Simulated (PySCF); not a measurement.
# H4Si: levels of theory, part 3 of 3

Aim: for H4Si, compare levels of theory; the runs are relaxation and vibrations and intensities.

PySCF 2.14.0; relaxation, b3lyp, aug-cc-pvtz, and further levels as typed in the inputs. Earlier steps stand in the parts before.

## 5. Vibrations and intensities: vibrations and intensities, pbe0, aug-cc-pvtz

It takes the final geometry of step 4.

Contents of run.py:

```python
from pyscf import gto, dft
from pyscf.hessian import thermo
import numpy as np
mol = gto.M(atom="mol.xyz", basis="aug-cc-pvtz", verbose=4)
mf = dft.RKS(mol, xc="pbe0").density_fit().run(conv_tol=1e-9)
mol.verbose = 0; x = mol.atom_coords(); n = x.size; h = np.zeros((n, n + 3))
def point(d):  # for finite differences of the forces
    m = mol.set_geom_(x + d.reshape(-1, 3), unit="Bohr", inplace=False); s = dft.RKS(m, xc="pbe0").density_fit()
    s.grids.level = 4
    s.run(mf.make_rdm1(), conv_tol=1e-10); g = s.nuc_grad_method(); g.grid_response = True
    return np.append(g.kernel(), s.dip_moment(unit="AU", verbose=0))
for k in range(n): d = np.zeros(n); d[k] = 0.01; h[k] = (point(d) - point(-d)) / 0.02
H = (h[:, :n] + h[:, :n].T) / 2
f = thermo.harmonic_analysis(mol, H.reshape(mol.natm, 3, mol.natm, 3).transpose(0, 2, 1, 3))
print("harmonic vibrations: frequency (1/cm), infrared intensity (km/mol)")
for w, q in zip(f["freq_wavenumber"], f["norm_mode"]): t = q.ravel() @ h[:, n:]; print(f"  {w.real - w.imag:9.2f} {974.88 * t @ t:9.2f}")
```

The run is started by

```sh
> python run.py
```

Output:

```text
[INPUT] num. atoms = 5
[INPUT] num. electrons = 18
[INPUT] charge = 0
[INPUT] spin (= nelec alpha-beta = 2S) = 0
[INPUT] symmetry False subgroup None
[INPUT] Mole.unit = angstrom
[INPUT] Symbol           X                Y                Z      unit          X                Y                Z       unit  Magmom
[INPUT]  1 Si     0.000000000000   0.000000000000   0.000000000000 AA    0.000000000000   0.000000000000   0.000000000000 Bohr   0.0
[INPUT]  2 H      0.858635000000   0.858635000000   0.858635000000 AA    1.622584990966   1.622584990966   1.622584990966 Bohr   0.0
[INPUT]  3 H     -0.858635000000  -0.858635000000   0.858635000000 AA   -1.622584990966  -1.622584990966   1.622584990966 Bohr   0.0
[INPUT]  4 H     -0.858635000000   0.858635000000  -0.858635000000 AA   -1.622584990966   1.622584990966  -1.622584990966 Bohr   0.0
[INPUT]  5 H      0.858635000000  -0.858635000000  -0.858635000000 AA    1.622584990966  -1.622584990966  -1.622584990966 Bohr   0.0

nuclear repulsion = 21.2333625726865
number of shells = 49
number of NR pGTOs = 175
number of NR cGTOs = 142
basis = aug-cc-pvtz
ecp = {}

******** <class 'pyscf.df.df_jk.DFRKS'> ********
method = DFRKS
initial guess = minao
damping factor = 0
level_shift factor = 0
DIIS = <class 'pyscf.scf.diis.CDIIS'>
diis_start_cycle = 1
diis_space = 8
diis_damp = 0
SCF conv_tol = 1e-09
SCF conv_tol_grad = None
SCF max_cycles = 50
direct_scf = False
XC library pyscf.dft.libxc version 7.0.0
    S. Lehtola, C. Steigemann, M. J.T. Oliveira, and M. A.L. Marques.,  SoftwareX 7, 1–5 (2018)
XC functionals = pbe0
    C. Adamo and V. Barone.,  J. Chem. Phys. 110, 6158 (1999)
    M. Ernzerhof and G. E. Scuseria.,  J. Chem. Phys. 110, 5029 (1999)
radial grids:
    Treutler-Ahlrichs [JCP 102, 346 (1995); DOI:10.1063/1.469408] (M4) radial grids

becke partition: Becke, JCP 88, 2547 (1988); DOI:10.1063/1.454033
pruning grids: <function nwchem_prune at 0x7aafff37b1a0>
grids dens level: 3
symmetrized grids: False
atomic radii adjust function: <function treutler_atomic_radii_adjust at 0x7aafff3ac180>
small_rho_cutoff = 0
Set gradient conv threshold to 3.16228e-05
Initial guess from minao.
tot grids = 58416
******** <class 'pyscf.df.df.DF'> ********
auxbasis = aug-cc-pvtz-jkfit
init E= -291.47183576211
  HOMO = -0.37451363586328  LUMO = -0.0126467275794298  gap/eV = 9.84690
cycle= 1 E= -291.75706398874  delta_E= -0.285  |g|= 0.0946  |ddm|= 1.86
  HOMO = -0.358862148302864  LUMO = -0.000185740892268527  gap/eV = 9.76008
cycle= 2 E= -291.758570438887  delta_E= -0.00151  |g|= 0.029  |ddm|= 0.161
  HOMO = -0.361179607563178  LUMO = -0.000690550207211871  gap/eV = 9.80941
cycle= 3 E= -291.758647403116  delta_E= -7.7e-05  |g|= 0.00548  |ddm|= 0.0744
  HOMO = -0.362505135960763  LUMO = -0.00096768838258221  gap/eV = 9.83794
cycle= 4 E= -291.75865229119  delta_E= -4.89e-06  |g|= 0.00116  |ddm|= 0.00963
  HOMO = -0.362099546804358  LUMO = -0.000871331732858138  gap/eV = 9.82952
cycle= 5 E= -291.758652796758  delta_E= -5.06e-07  |g|= 0.000132  |ddm|= 0.00122
  HOMO = -0.362093994362066  LUMO = -0.000869655258011193  gap/eV = 9.82941
cycle= 6 E= -291.758652801974  delta_E= -5.22e-09  |g|= 4.45e-06  |ddm|= 0.000157
  HOMO = -0.362095632199684  LUMO = -0.000870377220342888  gap/eV = 9.82944
cycle= 7 E= -291.758652801985  delta_E= -1.14e-11  |g|= 2.3e-07  |ddm|= 2.56e-05
  HOMO = -0.362095642874677  LUMO = -0.000870400350198253  gap/eV = 9.82944
Extra cycle  E= -291.758652801987  delta_E= -1.88e-12  |g|= 8.2e-08  |ddm|= 4.61e-07
converged SCF energy = -291.758652801987
harmonic vibrations: frequency (1/cm), infrared intensity (km/mol)
     899.61    118.74
     899.61    118.74
     899.61    118.74
     966.95      0.00
     966.95      0.00
    2228.28      0.00
    2240.12    103.64
    2240.12    103.64
    2240.12    103.64
```

Wall time 91 s (2 threads of Intel Xeon 6975P-C (Granite Rapids), shared host).

Harmonic frequencies from the force constants, with isotope-averaged masses (PySCF's default) and rigid motions projected out (i: imaginary):

| mode | cm⁻¹ | IR (km/mol) |
| --- | --- | --- |
| 1 | 900 | 118.7 |
| 2 | 900 | 118.7 |
| 3 | 900 | 118.7 |
| 4 | 967 | 0.0 |
| 5 | 967 | 0.0 |
| 6 | 2228 | 0.0 |
| 7 | 2240 | 103.6 |
| 8 | 2240 | 103.6 |
| 9 | 2240 | 103.6 |

## 6. Summary of results

What follows sums up all 3 parts.

```
                     quantity             value
harmonic frequencies (step 3)  917 to 2239 cm⁻¹
   zero-point energy (step 3)          0.846 eV
harmonic frequencies (step 5)  900 to 2240 cm⁻¹
   zero-point energy (step 5)          0.842 eV
```

What this shows: In step 3 all modes are real: a minimum. In step 5 all modes are real: a minimum.
